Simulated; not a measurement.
# A point defect in GaAs: Ti on a Ga site, part 2 of 4

Aim: make a Ti on a Ga site in a supercell of 32 atoms of GaAs, relax it, in the charges +1, 0, -1, and find its formation energy, moment and surroundings.

DFT LDA, scalar-relativistic, plane waves, PAW.

## (7) The gap over the whole zone of the host

The input, input.yaml:

```yaml
crystal:
  lattice:
    - [0.0, 2.8016907857, 2.8016907857]
    - [2.8016907857, 0.0, 2.8016907857]
    - [2.8016907857, 2.8016907857, 0.0]
  atoms:
    - { symbol: Ga, position: [0.0, 0.0, 0.0] }
    - { symbol: As, position: [0.75, 0.75, 0.75] }
basis:
  ecutwfc: 420
  xc_grid: 2
kpoints:
  mp_grid: { grid: [12, 12, 12] }
  band_path: { path: [VBM, CBM], npoints: 2 }
hamiltonian:
  xc: lda
scf:
  occupations: { method: gaussian, width: 0.02 }
output:
  forces: true
  stress: true
  eigenvalues: true
```

On the command line:

```sh
> dft run input.yaml --threads 4 --pin off --max-ram 8192MiB --backend cpu --events-out ev --progress --plain --runs-dir out
```

Log (excerpt; [...] marks lines left out):

```text
[...]
SCF converged after 6 iterations
Free energy (F): -8481.297564 eV
[...]
E sigma→0 (E₀):  -8481.297564 eV
Fermi energy:    8.481527 eV
[...]
--- Forces (eV/Å), atoms counted from 1 ---
  atom   1  Ga    -0.00000000     0.00000000    -0.00000000
  atom   2  As     0.00000000     0.00000000     0.00000000
[...]
--- Stress (GPa, compression-positive) ---
       -0.005718      -0.000000      -0.000000
        0.000000      -0.005718       0.000000
       -0.000000       0.000000      -0.005718
  P = ⅓ Tr σ = -0.0057 GPa (-0.057 kbar)
--- Band table (eV; the first three rows and the last of 72) ---
  k-point 0: bands = ["-27.0885", "-27.0885", "-27.0885", "-27.0775", "-27.0775", "-6.7097", "-6.7097", "-6.7097", "-6.6249", "-6.6249", "-4.7399", "8.2379", "8.2379", "8.2379", "8.7242", "11.9334", "11.9334", "11.9334"]
[...]
```

Wall time 2.2 s (4 threads of Arm Neoverse V2, shared host); peak memory 0.39 GiB.

Valence top (0.000, 0.000, 0.000), conduction bottom (0.000, 0.000, 0.000) in fractional k; the gap is 0.486 eV.

## (8) Dielectric tensors of the host

The input, input.yaml:

```yaml
crystal:
  lattice:
    - [0.0, 2.8016907857, 2.8016907857]
    - [2.8016907857, 0.0, 2.8016907857]
    - [2.8016907857, 2.8016907857, 0.0]
  atoms:
    - { symbol: Ga, position: [0.0, 0.0, 0.0] }
    - { symbol: As, position: [0.75, 0.75, 0.75] }
basis:
  ecutwfc: 420
kpoints:
  mp_grid: { grid: [8, 8, 8] }
hamiltonian:
  xc: lda
scf:
  occupations: { method: fixed }
output: {}
phonons:
  method: dfpt
  dielectric: true
  rigid_motions: translations
```

On the command line:

```sh
> dft run input.yaml --threads 4 --pin off --max-ram 8192MiB --backend cpu --events-out ev --progress --plain --runs-dir out
```

Log:

```text
Warning: RAYON_NUM_THREADS=4 ignored (pool sized by the plan → 4); use --threads N
[... 7 set-up lines as earlier in the session ...]
Crystal: 2 atoms, lattice volume = 43.984 Å³
Basis set: ecut = 420 eV, 869 PW (Γ), exchange–correlation on 54×54×54 points (8 copies of the dense FFT grid, shifted against one another)
Bands: 18, of which v1, the nominal top of the filled ones, is band 14 counted from 1 (13 counted from 0)
[... 1 set-up line as earlier in the session ...]
k-points: 95 of 512 (irreducible under 4 space group operations, time reversal used)
[... 10 set-up lines as earlier in the session ...]
SCF iter   1: F=—  HF=-8481.295365 eV  |F-HF|=—  |Δ(HF+E_count)|=         —  Δρ=5.04e-3  dr2=7.10e-3  ethr=1.77e-3  ⟨swp⟩=4.8  Hψ=7277  notcnv=0  defer=162
preconditioner: auto → none  [insulator: Δε(μ)=0.459 eV  Ē_g=15.599 eV  n_scr=14 (ndim 8)  ℏωp=23.8 eV  f_vac=0.078  ε∞_Penn≈3.3]
SCF iter   2: F=—  HF=-8481.292457 eV  |F-HF|=—  |Δ(HF+E_count)|=   2.91e-3  Δρ=2.51e-3  dr2=1.04e-3  ethr=2.54e-5  ⟨swp⟩=2.9  Hψ=3916  notcnv=0  defer=180
SCF iter   3: F=—  HF=-8481.292386 eV  |F-HF|=—  |Δ(HF+E_count)|=   7.07e-5  Δρ=6.91e-4  dr2=1.85e-4  ethr=3.71e-6  ⟨swp⟩=2.0  Hψ=2765  notcnv=0  defer=180
SCF iter   4: F=—  HF=-8481.292308 eV  |F-HF|=—  |Δ(HF+E_count)|=   7.86e-5  Δρ=2.57e-4  dr2=1.24e-5  ethr=6.60e-7  ⟨swp⟩=2.0  Hψ=2765  notcnv=0  defer=180
SCF iter   5: F=—  HF=-8481.292303 eV  |F-HF|=—  |Δ(HF+E_count)|=   5.17e-6  Δρ=1.56e-5  dr2=8.78e-8  ethr=4.42e-8  ⟨swp⟩=2.0  Hψ=2195  notcnv=0  defer=1
SCF iter   6: F=—  HF=-8481.292303 eV  |F-HF|=—  |Δ(HF+E_count)|=   7.00e-7  Δρ=4.12e-6  dr2=3.91e-9  ethr=3.14e-10  ⟨swp⟩=2.0  Hψ=2579  notcnv=0
SCF iter   7: F=—  HF=-8481.292303 eV  |F-HF|=—  |Δ(HF+E_count)|=  8.69e-10  Δρ=4.79e-7  dr2=4.97e-11  ethr=1.00e-12  ⟨swp⟩=5.9  Hψ=10270  notcnv=0
SCF iter   8: F=-8481.292303 eV  HF=-8481.292303 eV  |F-HF|=1.82e-12  |Δ(HF+E_count)|=  5.46e-11  Δρ=4.45e-8  dr2=5.00e-13  ethr=1.00e-12  ⟨swp⟩=5.4  Hψ=7441  notcnv=0
SCF 1 converged in 8 iterations: F = -8481.292303 eV  dr2 = 5.00e-13
DFPT response loops at Γ: preconditioner auto → none (the input reference at scf.mixing.eps_inf says where Resta's filter doesn't serve); β = 0.50; Broyden in place of MSR1
── the response to a field inside a basis, on 10×10×10 k-points: an SCF that follows is theirs, and a resumed run solves both again ──
Bands: 15, of which v1, the nominal top of the filled ones, is band 14 counted from 1 (13 counted from 0)
k-points: 110
[... 2 lines left out ...]
Eigensolver: Dense (110 Hₖ)
[... 5 lines left out ...]
SCF 1 converged in 4 iterations: F = -8481.295912 eV  dr2 = 1.53e-8
DFPT response loops at Γ: mixed as the last ones told, above
WARN: field response: ε∞ stands inside a basis, on 10×10×10 points; the force constants stand on the 8×8×8 k-mesh, whose period is 8.76 times the interband length at k = (0.0000, 0.0000, 0.0000), direct gap 0.485 eV, under 14: take them and everything formed from them as unconverged, and compare with a denser kpoints.mp_grid
SCF converged after 8 iterations
Free energy (F): -8481.292303 eV
Harris-Foulkes:  -8481.292303 eV  (|F-HF|=1.82e-12)
Internal energy: -8481.292303 eV  (E = F + TS)
E sigma→0 (E₀):  -8481.292303 eV
Fermi energy:    8.240420 eV
--- Per-component energies (eV) ---
  E_band       = -314.981717
  E_kinetic    = 220.951556
  E_local      = -3887.832291  (includes V_loc(G=0)·N_el)
  E_nonlocal   = -238.556983
  E_hartree    = 1958.306125
  E_xc         = -148.314450
  E_vxc        = -138.899835  (∫ρ·V_xc dr)
  E_paw        = -3666.687471  (= ΣΔE_a)
  E_vpaw       = -187.256344  (= ΣTr[D̂ρ^β])
  E_aug_tail   = -0.000107  (compensation charges beyond the density's cutoff)
  E_ewald      = -2722.962392
  E_core_change = 3.803710  (= ΣΔE_core)
  E_smearing   = -0.000000  (= −TS)
  E_closure    = 0.000000  (closes the sum)
  Σ components = -8481.292303   (vs F -8481.292303, Δ=0.00e0)
--- Band table (eV; the first three rows and the last of 95) ---
  k-point 0: bands = ["-27.0836", "-27.0836", "-27.0836", "-27.0725", "-27.0725", "-6.7114", "-6.7114", "-6.7114", "-6.6266", "-6.6266", "-4.7378", "8.2404", "8.2404", "8.2404", "8.7255", "11.9337", "11.9337", "11.9337"]
  k-point 1: bands = ["-27.0835", "-27.0834", "-27.0834", "-27.0725", "-27.0725", "-6.7266", "-6.7075", "-6.7075", "-6.6269", "-6.6269", "-4.5483", "6.2183", "7.9927", "7.9927", "9.8076", "12.2936", "12.2936", "12.4007"]
  k-point 2: bands = ["-27.0834", "-27.0831", "-27.0831", "-27.0724", "-27.0724", "-6.7596", "-6.6991", "-6.6991", "-6.6264", "-6.6264", "-4.0191", "3.9863", "7.5334", "7.5334", "9.6293", "12.8209", "12.8209", "14.1856"]
  k-point 94: bands = ["-27.0833", "-27.0828", "-27.0815", "-27.0727", "-27.0718", "-6.8195", "-6.6773", "-6.6637", "-6.6384", "-6.6230", "-2.0631", "1.4376", "4.5570", "4.7475", "12.8925", "12.9008", "13.6266", "14.2074"]
--- Phonons (Γ-DFPT): 2 representative perturbations + reference, on 95 of 512 k-points (Σ response iterations 6) ---
  k mesh reduced under 4 symmetry operations, with k and −k counted as one. Each operation leaves every solved perturbation unchanged. A smaller set is not considered because the run solves the response to a homogeneous field
  ASR residual: 4.520e-5 → 0.000e0 eV/Å²; symmetrization residual: 5.303e-6 eV/Å²
  ASR residual per site (eV/Å²): 4.52e-5 3.45e-5
  Γ frequencies (cm⁻¹): 0.00 0.00 0.00 268.90 268.90 268.90
  ε∞ (high-frequency dielectric tensor):
       14.004359     0.000000     0.000000
        0.000000    14.004359     0.000000
        0.000000     0.000000    14.004359
  ε⁰ (static dielectric tensor: ions relaxed, cell fixed):
       15.825606     0.000000     0.000000
        0.000000    15.825606     0.000000
        0.000000     0.000000    15.825606
  ε⁰ − ε∞ (ionic part):
        1.821247     0.000000    -0.000000
        0.000000     1.821247     0.000000
       -0.000000     0.000000     1.821247
  softest optical mode at Γ: 268.90 cm⁻¹; the repairs (sum rule, projections) moved no ω² at Γ by more than (0.55 cm⁻¹)²
  Born effective charges Z* (e; rows j = field, columns β = displacement):
    site 0:
         2.06185   -0.00000    0.00000
         0.00000    2.06185    0.00000
        -0.00000   -0.00000    2.06185
    site 1:
        -2.06185    0.00000   -0.00000
        -0.00000   -2.06185   -0.00000
         0.00000    0.00000   -2.06185
  Z* charge neutrality: 4.058e-5 e pre-enforcement
  solved inside a basis spanned on kpoints, on 10×10×10 k-points transformed towards the longest dipole: ε∞ is read to err by 4.0e-2, Z* by 1.6e-2 e (field_mesh: kpoints solves on kpoints); Z* is corrected for what the basis lacks
  optical modes at Γ without the LO–TO term, one row a degenerate level:
      ω (cm⁻¹)  modes    IR ((D/Å)²/amu)
        268.90      3             8.1474
  optical modes at Γ + LO–TO along q̂ = [1.0000, 0.0000, 0.0000]:
      ω (cm⁻¹)  modes    IR ((D/Å)²/amu)
        268.90      2             5.4316
        285.86      1             2.7158
  optical modes at Γ + LO–TO along q̂ = [0.0000, 1.0000, 0.0000]:
      ω (cm⁻¹)  modes    IR ((D/Å)²/amu)
        268.90      2             5.4316
        285.86      1             2.7158
  optical modes at Γ + LO–TO along q̂ = [0.0000, 0.0000, 1.0000]:
      ω (cm⁻¹)  modes    IR ((D/Å)²/amu)
        268.90      2             5.4316
        285.86      1             2.7158
```

It took 18 s on 4 threads of Arm Neoverse V2, shared host; peak memory 0.68 GiB.

The static tensor (mean 15.83) goes into the defect inputs, where it screens the image charges.

## (9) The perfect supercell

The input, input.yaml:

```yaml
crystal:
  lattice:
    - [-5.6033815714, 5.6033815714, 5.6033815714]
    - [5.6033815714, -5.6033815714, 5.6033815714]
    - [5.6033815714, 5.6033815714, -5.6033815714]
  atoms:
    - { symbol: Ga, position: [0.0, 0.25, 0.75] }
    - { symbol: Ga, position: [0.0, 0.5, 0.5] }
    - { symbol: Ga, position: [0.0, 0.75, 0.25] }
    - { symbol: Ga, position: [0.25, 0.0, 0.75] }
    - { symbol: Ga, position: [0.0, 0.0, 0.0] }
    - { symbol: Ga, position: [0.25, 0.25, 0.5] }
    - { symbol: Ga, position: [0.25, 0.5, 0.25] }
    - { symbol: Ga, position: [0.5, 0.75, 0.75] }
    - { symbol: Ga, position: [0.25, 0.75, 0.0] }
    - { symbol: Ga, position: [0.5, 0.0, 0.5] }
    - { symbol: Ga, position: [0.5, 0.25, 0.25] }
    - { symbol: Ga, position: [0.75, 0.5, 0.75] }
    - { symbol: Ga, position: [0.5, 0.5, 0.0] }
    - { symbol: Ga, position: [0.75, 0.75, 0.5] }
    - { symbol: Ga, position: [0.75, 0.0, 0.25] }
    - { symbol: Ga, position: [0.75, 0.25, 0.0] }
    - { symbol: As, position: [0.75, 0.0, 0.5] }
    - { symbol: As, position: [0.75, 0.25, 0.25] }
    - { symbol: As, position: [0.75, 0.5, 0.0] }
    - { symbol: As, position: [0.0, 0.75, 0.5] }
    - { symbol: As, position: [0.75, 0.75, 0.75] }
    - { symbol: As, position: [0.0, 0.0, 0.25] }
    - { symbol: As, position: [0.0, 0.25, 0.0] }
    - { symbol: As, position: [0.25, 0.5, 0.5] }
    - { symbol: As, position: [0.0, 0.5, 0.75] }
    - { symbol: As, position: [0.25, 0.75, 0.25] }
    - { symbol: As, position: [0.25, 0.0, 0.0] }
    - { symbol: As, position: [0.5, 0.25, 0.5] }
    - { symbol: As, position: [0.25, 0.25, 0.75] }
    - { symbol: As, position: [0.5, 0.5, 0.25] }
    - { symbol: As, position: [0.5, 0.75, 0.0] }
    - { symbol: As, position: [0.5, 0.0, 0.75] }
basis:
  ecutwfc: 420
  xc_grid: 2
kpoints:
  mp_grid: { grid: [3, 3, 3], shift: [0.0, 0.0, 0.0] }
hamiltonian:
  xc: lda
scf:
  occupations: { method: gaussian, width: 0.02 }
output:
  forces: true
  stress: true
  eigenvalues: true
```

On the command line:

```sh
> dft run input.yaml --threads 4 --pin off --max-ram 8192MiB --backend cpu --events-out ev --progress --plain --runs-dir out
```

Log (excerpt; [...] marks lines left out):

```text
Warning: RAYON_NUM_THREADS=4 ignored (pool sized by the plan → 4); use --threads N
[...]
[... 4 set-up lines as earlier in the session ...]
[...]
Crystal: 32 atoms, lattice volume = 703.737 Å³
[...]
  atom   4  Ga     0.00000000     0.00000000     0.00000000
  atom   5  Ga     0.00000000     0.00000000    -0.00000000
  atom   6  Ga     0.00000000     0.00000000     0.00000000
  atom   7  Ga     0.00000000     0.00000000    -0.00000000
  atom   8  Ga     0.00000000     0.00000000    -0.00000000
[...]
--- Stress (GPa, compression-positive) ---
       -0.033247      -0.000000      -0.000000
       -0.000000      -0.033247      -0.000000
       -0.000000      -0.000000      -0.033247
  P = ⅓ Tr σ = -0.0332 GPa (-0.332 kbar)
--- Band table (eV) ---
[...]
```

It took 31 s on 4 threads of Arm Neoverse V2, shared host; peak memory 3.1 GiB.

## (10) Variant: occupations.method methfessel_paxton, occupations.width 0.1, preconditioner local_kerker

input.yaml: that of step 9 with these lines changed.

```diff
@@ -46,6 +46,7 @@
 scf:
-  occupations: { method: gaussian, width: 0.02 }
+  occupations: { method: methfessel_paxton, width: 0.1 }
+  mixing: { preconditioner: local_kerker }
 output:
   forces: true
+  eigenvalues: true
   stress: true
-  eigenvalues: true
```

On the command line:

```sh
> dft run input.yaml --threads 4 --pin off --max-ram 8192MiB --backend cpu --events-out ev --progress --plain --runs-dir out
```

Log (excerpt; [...] marks lines left out):

```text
Warning: RAYON_NUM_THREADS=4 ignored (pool sized by the plan → 4); use --threads N
[...]
[... 4 set-up lines as earlier in the session ...]
[...]
Crystal: 32 atoms, lattice volume = 703.737 Å³
[...]
  atom   4  Ga     0.00000000     0.00000000    -0.00000000
  atom   5  Ga     0.00000000     0.00000000     0.00000000
  atom   6  Ga     0.00000000     0.00000000    -0.00000000
  atom   7  Ga     0.00000000     0.00000000    -0.00000000
  atom   8  Ga     0.00000000     0.00000000     0.00000000
[...]
--- Stress (GPa, compression-positive) ---
       -0.033615       0.000000      -0.000000
        0.000000      -0.033615       0.000000
        0.000000      -0.000000      -0.033615
  P = ⅓ Tr σ = -0.0336 GPa (-0.336 kbar)
--- Band table (eV) ---
[...]
```

It took 28 s on 4 threads of Arm Neoverse V2, shared host; peak memory 3.1 GiB.

| run | ending | energy change | pressure (GPa) | gap (eV) | force (eV/Å) | cycles | time |
| --- | --- | --- | --- | --- | --- | --- | --- |
| step 9 | converged | 0 | 0.0 | 0.49 | 0.00 | 8 | 31 s |
| variant | converged | 0.0 meV/atom (σ→0) | 0.0 | 0.49 | 0.00 | 8 | 28 s |

Changing the smearing and mixing leaves the energy as it was (0.0 meV/atom).

The supercell's rows, in vectors of the relaxed cell: 3 -1 -1; -1 3 -1; -1 -1 3.

## (11) Setting up the defect

The atom at (0.000, 0.250, 0.750) of the supercell is replaced. A small random displacement (spread 0.06 Å) lets the symmetry of the site break. Its neighbours are 4 As at 2.43 Å.

## (12) Charge state 0

input.yaml: that of step 9 with these lines changed.

```diff
@@ -6,3 +6,3 @@
   atoms:
-    - { symbol: Ga, position: [0.0, 0.25, 0.75] }
+    - { symbol: Ti, position: [0.0006809508, 0.2630545053, 0.749361746], spin: 2.0 }
     - { symbol: Ga, position: [0.0, 0.5, 0.5] }
@@ -22,3 +22,3 @@
     - { symbol: Ga, position: [0.75, 0.25, 0.0] }
-    - { symbol: As, position: [0.75, 0.0, 0.5] }
+    - { symbol: As, position: [0.7493288021, 0.0179049544, 0.5121747722] }
     - { symbol: As, position: [0.75, 0.25, 0.25] }
@@ -28,5 +28,5 @@
     - { symbol: As, position: [0.0, 0.0, 0.25] }
-    - { symbol: As, position: [0.0, 0.25, 0.0] }
+    - { symbol: As, position: [-0.0049641964, 0.2457069417, -0.0006162382] }
     - { symbol: As, position: [0.25, 0.5, 0.5] }
-    - { symbol: As, position: [0.0, 0.5, 0.75] }
+    - { symbol: As, position: [-0.0041845009, 0.4826776549, 0.7449266735] }
     - { symbol: As, position: [0.25, 0.75, 0.25] }
@@ -34,3 +34,3 @@
     - { symbol: As, position: [0.5, 0.25, 0.5] }
-    - { symbol: As, position: [0.25, 0.25, 0.75] }
+    - { symbol: As, position: [0.2476497065, 0.2538303227, 0.7488840308] }
     - { symbol: As, position: [0.5, 0.5, 0.25] }
@@ -38,2 +38,10 @@
     - { symbol: As, position: [0.5, 0.0, 0.75] }
+  host:
+    lattice:
+      - [0.0, 2.8016907857, 2.8016907857]
+      - [2.8016907857, 0.0, 2.8016907857]
+      - [2.8016907857, 2.8016907857, 0.0]
+    atoms:
+      - { symbol: Ga, position: [0.0, 0.0, 0.0] }
+      - { symbol: As, position: [0.75, 0.75, 0.75] }
 basis:
@@ -49,3 +57,13 @@
   forces: true
-  stress: true
+  stress: false
   eigenvalues: true
+  populations: true
+  charged_corrections:
+    defect_position: [0.0, 0.25, 0.75]
+    epsilon: [[15.8256, 0.0, 0.0], [0.0, 15.8256, 0.0], [0.0, 0.0, 15.8256]]
+magnetization:
+  spin_polarized: true
+relax:
+  adjacent_minimum: "off"
+  f_tol: 0.025
+  max_steps: 45
```

On the command line:

```sh
> dft run input.yaml --threads 4 --pin off --max-ram 8192MiB --backend cpu --events-out ev --progress --plain --runs-dir out
```

Log (excerpt; [...] marks lines left out):

```text
Warning: RAYON_NUM_THREADS=4 ignored (pool sized by the plan → 4); use --threads N
[...]
[... 1 set-up line as earlier in the session ...]
Pseudopotential: Ti, paw, valence charge 12, recommended cutoff 420 eV (normal), Ti.paw
[... 3 set-up lines as earlier in the session ...]
[...]
Crystal: 32 atoms, lattice volume = 703.737 Å³
[...]
spin=Collinear: Kerker preconditioning applied to the charge; magnetization (m = ρ↑ − ρ↓) channel mixes plain (no charge-response kernel on spin).
[...]
SCF iter   5: F=—  HF=-134443.186879 eV  |F-HF|=—  |Δ(HF+E_count)|=   2.21e-4  Δρ=5.88e-5 (↑5.88e-5 ↓4.44e-5)  dr2=1.01e-4  dr2_m=1.81e-6  M=1.000 μB ∫|m|=1.141 μB  β_m=0.75  ethr=1.27e-7  ⟨swp⟩=2.0  Hψ=13809  notcnv=0  defer=1088
```

(Part 2 of 4 ends here.)
